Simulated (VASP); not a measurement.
# TePb (Fm-3m) in VASP: notebook, part 2 of 2

VASP 6.6.1. Earlier steps stand in the parts before.

## Step 3: Relaxation of cell and atoms, LDA

This run uses another cell than the first one, of 33.73 Å³/atom, 1.039 times its volume.

File INCAR:

```
SYSTEM = TePb
PREC     = Accurate       ! precision mode
ENCUT    = 600            ! plane-wave cutoff, eV
EDIFF    = 1E-7           ! SCF threshold, eV
ISMEAR   = 0              ! smearing method
SIGMA    = 0.02           ! smearing width, eV
LREAL    = .False.        ! projectors in reciprocal space
LASPH    = .True.         ! aspherical terms in the spheres
NELM     = 100            ! most SCF steps
ALGO     = Normal         ! electronic algorithm
ISIF     = 3              ! what is computed and relaxed
LWAVE    = .False.        ! write WAVECAR
LCHARG   = .False.        ! write CHGCAR
IBRION   = 2              ! ionic algorithm
NSW      = 100            ! ionic steps
EDIFFG   = -0.003         ! ionic threshold
```

File KPOINTS:

```
regular mesh
0
Gamma
  6 6 6
  0 0 0
```

File POSCAR:

```
TePb
1.0
   -3.2310000000      0.0000000000      3.2310000000
    0.0000000000      3.2310000000      3.2310000000
   -3.2310000000      3.2310000000      0.0000000000
Te Pb
1 1
Direct
    0.5000000000      0.5000000000      0.5000000000
    0.0000000000      0.0000000000      0.0000000000
```

Potentials or basis: VASP PAW LDA potentials, release 64 (Te, Pb_d).

Command:

```bash
cat potpaw_LDA.64/Te/POTCAR potpaw_LDA.64/Pb_d/POTCAR > POTCAR
mpirun -np 1 vasp_std > vasp.out
```

OUTCAR:

```text
SYSTEM = TePb
   PREC = Accurate
   ENCUT = 600
   EDIFF = 1E-7
   ISMEAR = 0
   LREAL = .False.
   LASPH = .True.
   NELM = 100
   ISIF = 3
   IBRION = 2
   NSW = 100
   EDIFFG = -0.003

 ion  position               nearest neighbor table
   1  0.500  0.500  0.500-   2 3.23   2 3.23   2 3.23   2 3.23   2 3.23   2 3.23
   2  0.000  0.000  0.000-   1 3.23   1 3.23   1 3.23   1 3.23   1 3.23   1 3.23

  LATTYP: Found a face centered cubic cell.
 ALAT       =     6.4620000000

  Lattice vectors:

 A1 = (  -3.2310000000,   0.0000000000,   3.2310000000)
 A2 = (   0.0000000000,   3.2310000000,   3.2310000000)
 A3 = (  -3.2310000000,   3.2310000000,   0.0000000000)

Analysis of symmetry for initial positions (statically):
=====================================================================
 Subroutine PRICEL returns:
 Original cell was already a primitive cell.

 Routine SETGRP: Setting up the symmetry group for a
 face centered cubic supercell.

 Subroutine GETGRP returns: Found 48 space group operations
 (whereof 48 operations were pure point group operations)
 out of a pool of 48 trial point group operations.

The static configuration has the point symmetry O_h .

Analysis of symmetry for dynamics (positions and initial velocities):
=====================================================================
 Subroutine PRICEL returns:
 Original cell was already a primitive cell.

 Routine SETGRP: Setting up the symmetry group for a
 face centered cubic supercell.

 Subroutine GETGRP returns: Found 48 space group operations
 (whereof 48 operations were pure point group operations)
 out of a pool of 48 trial point group operations.

The dynamic configuration has the point symmetry O_h .

 Subroutine INISYM returns: Found 48 space group operations
 (whereof 48 operations are pure point group operations),
 and found     1 'primitive' translations

----------------------------------------------------------------------------------------

                                     Primitive cell

  volume of cell :      67.4592

  direct lattice vectors                    reciprocal lattice vectors
    -3.231000000  0.000000000  3.231000000    -0.154750851 -0.154750851  0.154750851
     0.000000000  3.231000000  3.231000000     0.154750851  0.154750851  0.154750851
    -3.231000000  3.231000000  0.000000000    -0.154750851  0.154750851 -0.154750851

  length of vectors
     4.569324020  4.569324020  4.569324020     0.268036337  0.268036337  0.268036337

  position of ions in fractional coordinates (direct lattice)
     0.500000000  0.500000000  0.500000000
     0.000000000  0.000000000  0.000000000

  ion indices of the primitive-cell ions
   primitive index   ion index
                 1           1
                 2           2

----------------------------------------------------------------------------------------

 KPOINTS: regular mesh

Automatic generation of k-mesh.
 Grid dimensions read from file:
 generate k-points for:    6    6    6

 Generating k-lattice:

  Cartesian coordinates                     Fractional coordinates (reciprocal lattice)
    -0.025791809 -0.025791809  0.025791809     0.166666667  0.000000000  0.000000000
     0.025791809  0.025791809  0.025791809     0.000000000  0.166666667  0.000000000
    -0.025791809  0.025791809 -0.025791809     0.000000000  0.000000000  0.166666667

  Length of vectors
     0.044672723  0.044672723  0.044672723

  Shift w.r.t. Gamma in fractional coordinates (k-lattice)
     0.000000000  0.000000000  0.000000000

 Subroutine IBZKPT returns following result:
 ===========================================

 Found     16 irreducible k-points:

 Following reciprocal coordinates:
            Coordinates               Weight
  0.000000  0.000000  0.000000      1.000000
  0.166667  0.000000  0.000000      8.000000
  0.333333  0.000000  0.000000      8.000000
  0.500000  0.000000  0.000000      4.000000
  0.166667  0.166667  0.000000      6.000000
  0.333333  0.166667  0.000000     24.000000
[... 8 lines left out ...]
 -0.333333  0.333333  0.166667     24.000000
 -0.333333  0.500000  0.166667     12.000000
   k-points           NKPTS =     16   k-points in BZ     NKDIM =     16   number of bands    NBANDS=     14
   number of dos      NEDOS =    301   number of ions     NIONS =      2
   total plane-waves  NPLWV =  64000
   dimension x,y,z NGX =    40 NGY =   40 NGZ =   40
   dimension x,y,z NGXF=    80 NGYF=   80 NGZF=   80
   ions per type =               1   1
   NGX,Y,Z   is equivalent  to a cutoff of  14.55, 14.55, 14.55 a.u.
   NGXF,Y,Z  is equivalent  to a cutoff of  29.11, 29.11, 29.11 a.u.
 SYSTEM =  TePb
   PREC   = accura    normal or accurate (medium, high low for compatibility)
   ISTART =      0    job   : 0-new  1-cont  2-samecut
   ICHARG =      2    charge: 1-file 2-atom 10-const
   ISPIN  =      1    spin polarized calculation?
   LNONCOLLINEAR =      F non collinear calculations
   LSORBIT =      F    spin-orbit coupling
   LASPH  =      T    aspherical Exc in radial PAW
   ENCUT  =  600.0 eV  44.10 Ry    6.64 a.u.   9.13  9.13  9.13*2*pi/ulx,y,z
   NELM   =    100;   NELMIN=  2; NELMDL= -5     # of ELM steps
   EDIFF  = 0.1E-06   stopping-criterion for ELM
   LREAL  =      F    real-space projection
   EDIFFG = -.3E-02   stopping-criterion for IOM
   NSW    =    100    number of steps for IOM
   IBRION =      2    ionic relax: 0-MD 1-quasi-New 2-CG
   NFREE  =      1    steps in history (QN), initial steepest desc. (CG)
   ISIF   =      3    stress and relaxation
   ISYM   =      2    0-nonsym 1-usesym 2-fastsym
   POTIM  = 0.5000    time-step for ionic-motion
   TEBEG  =    0.0;   TEEND  =   0.0 temperature during run
   PSTRESS=    0.0 pullay stress
   NELECT =      20.0000    total number of electrons
   NUPDOWN=      -1.0000    fix difference up-down
   EMIN   =  10.00;   EMAX   =-10.00  energy-range for DOS
   EFERMI =   0.00;   METHOD = LEGACY
   ISMEAR =     0;   SIGMA  =   0.02  broadening in eV -4-tet -1-fermi 0-gaus
   EFERMI_NEDOS =   21; number of points for ismear=-14 and -15
   IALGO  =     38    algorithm
   IMIX   =      4    mixing-type and parameters
     AMIX     =   0.40;   BMIX     =  1.00
     AMIX_MAG =   1.60;   BMIX_MAG =  1.00
  volume/ion in A,a.u.               =      33.73       227.62
  Fermi-wavevector in a.u.,A,eV,Ry     =   1.091619  2.062861 16.213147  1.191633
  Thomas-Fermi vector in A             =   2.227868
   LORBIT       =      0    0 simple, 1 ext, 2 COOP (PROOUT), +10 PAW based schemes
   GGA     = CA    functional components
   LHFCALC =     F    Hartree Fock is set to
   AEXX    =    0.0000 exact exchange contribution
   IVDW    =     0    specifies the selected vdW correction
   LEPSILON=     F    determine dielectric tensor
   LRPA    =     F    only Hartree local field effects (RPA)
 conjugate gradient relaxation of ions
 non-spin polarized calculation
 Gauss-broadening in eV      SIGMA  =   0.02
  energy-cutoff  :      600.00
  volume of cell :       67.46
 maximum number of plane-waves:      2285
 NGX is ok and might be reduce to    40
   NGX = 19   NGY = 19   NGZ = 19

--------------------------------------- Ionic step        1  -------------------------------------------

 number of electron      19.9999998 magnetization

 Free energy of the ion-electron system (eV)
  ---------------------------------------------------
  ext. energy  EPLUGINS =         0.00000000
  ---------------------------------------------------
  free energy    TOTEN  =        -8.76376333 eV

  energy without entropy =       -8.76376333  energy(sigma->0) =       -8.76376333

------------------------ aborting loop because EDIFF is reached ----------------------------------------

  FORCE on cell =-STRESS in cart. coord.  units (eV):
  Direction    XX          YY          ZZ          XY          YZ          ZX
  --------------------------------------------------------------------------------------
  -------------------------------------------------------------------------------------
  Total       -0.6814643     -0.6814643     -0.6814643      0.0000000     -0.0000000     -0.0000000
  in kB      -16.1850045    -16.1850045    -16.1850045      0.0000000     -0.0000000     -0.0000000
  external PRESSURE =     -16.1850045 kB  Pullay stress =       0.0000000 kB
[... 57 lines left out ...]
  energy  without entropy=       -8.7738474859  energy(sigma->0) =       -8.77384749

--------------------------------------- Ionic step        3  -------------------------------------------

 number of electron      20.0000000 magnetization

 Free energy of the ion-electron system (eV)
  ---------------------------------------------------
  ext. energy  EPLUGINS =         0.00000000
  ---------------------------------------------------
  free energy    TOTEN  =        -8.77592052 eV

  energy without entropy =       -8.77592052  energy(sigma->0) =       -8.77592052

 E-fermi :   6.0033     XC(G=0):  -9.7304

 val. band max:        5.8907178997   @ k =   0.5000   0.0000   0.0000
 cond. band min:       6.4508240940   @ k =   0.5000   0.0000   0.0000
 fundamental gap:      0.5601061943
 Fermi energy:         6.0032999083

 k-point     1 :       0.0000    0.0000    0.0000
  band No.  band energies     occupation
      1     -10.8530      2.00000
      2     -10.8530      2.00000
      3     -10.8362      2.00000
      4     -10.8362      2.00000
      5     -10.8362      2.00000
      6      -6.4710      2.00000
      7       0.2994      2.00000
      8       4.4020      2.00000
      9       4.4020      2.00000
     10       4.4020      2.00000
     11       9.9097      0.00000
     12       9.9097      0.00000
     13       9.9097      0.00000
     14      11.5833      0.00000
[... 282 lines left out ...]
  FREE ENERGIE OF THE ION-ELECTRON SYSTEM (eV)
  ---------------------------------------------------
  free  energy   TOTEN  =        -8.7759205213 eV

  energy  without entropy=       -8.7759205213  energy(sigma->0) =       -8.77592052

 reached required accuracy - stopping structural energy minimisation
```

Wall time 55 s (1 thread of Intel Xeon Platinum 8375C at 2.90GHz (Ice Lake), shared host); peak memory 0.21 GiB.

Results:

```yaml
Free_energy: -8.7759 eV
Relaxed_volume: 32.56 Å³/atom
Relaxed_cell: a = 4.516 Å, b = 4.516 Å, c = 4.516 Å, α = 60.00°, β = 60.00°, γ = 60.00°
Space_group_after_relaxing_to_0.05_Å: Fm-3m (No. 225)
Energy_gained_by_relaxing: 6.1 meV/atom
Ionic_steps: 3
Pressure_after_relaxing: 0.0 GPa
Band_gap_on_the_k_mesh: 0.56 eV, direct
```

The path:
| step | energy change (eV) | largest force (eV/Å) | pressure (GPa) | volume (Å³) |
| --- | --- | --- | --- | --- |
| 1 | 0.0000 | 0.0000 | -1.62 | 67.46 |
| 2 | -0.0101 | 0.0000 | 0.74 | 64.19 |
| 3 | -0.0122 | 0.0000 | -0.01 | 65.12 |

Final structure:
```
Te Pb
1.0
    -3.19318    0.00000    3.19318
     0.00000    3.19318    3.19318
    -3.19318    3.19318    0.00000
Te Pb
1 1
Direct
  0.50000 0.50000 0.50000
  0.00000 0.00000 0.00000
```

Caveat: spin-orbit coupling is left out, which as a rule narrows the gap of such compounds by several tenths of an eV.

## Step 4: Comparison with measurements

Step 2. Measured gap of TePb: 0.19 eV (direct; 4.2 K; a printed reference work, monograph). This calculation gives 0.55 eV (+0.36 eV). Spin-orbit coupling on Pb, Te is left out. The value is that of LDA on a finite k mesh, which can miss the band edges, without temperature or zero-point motion.
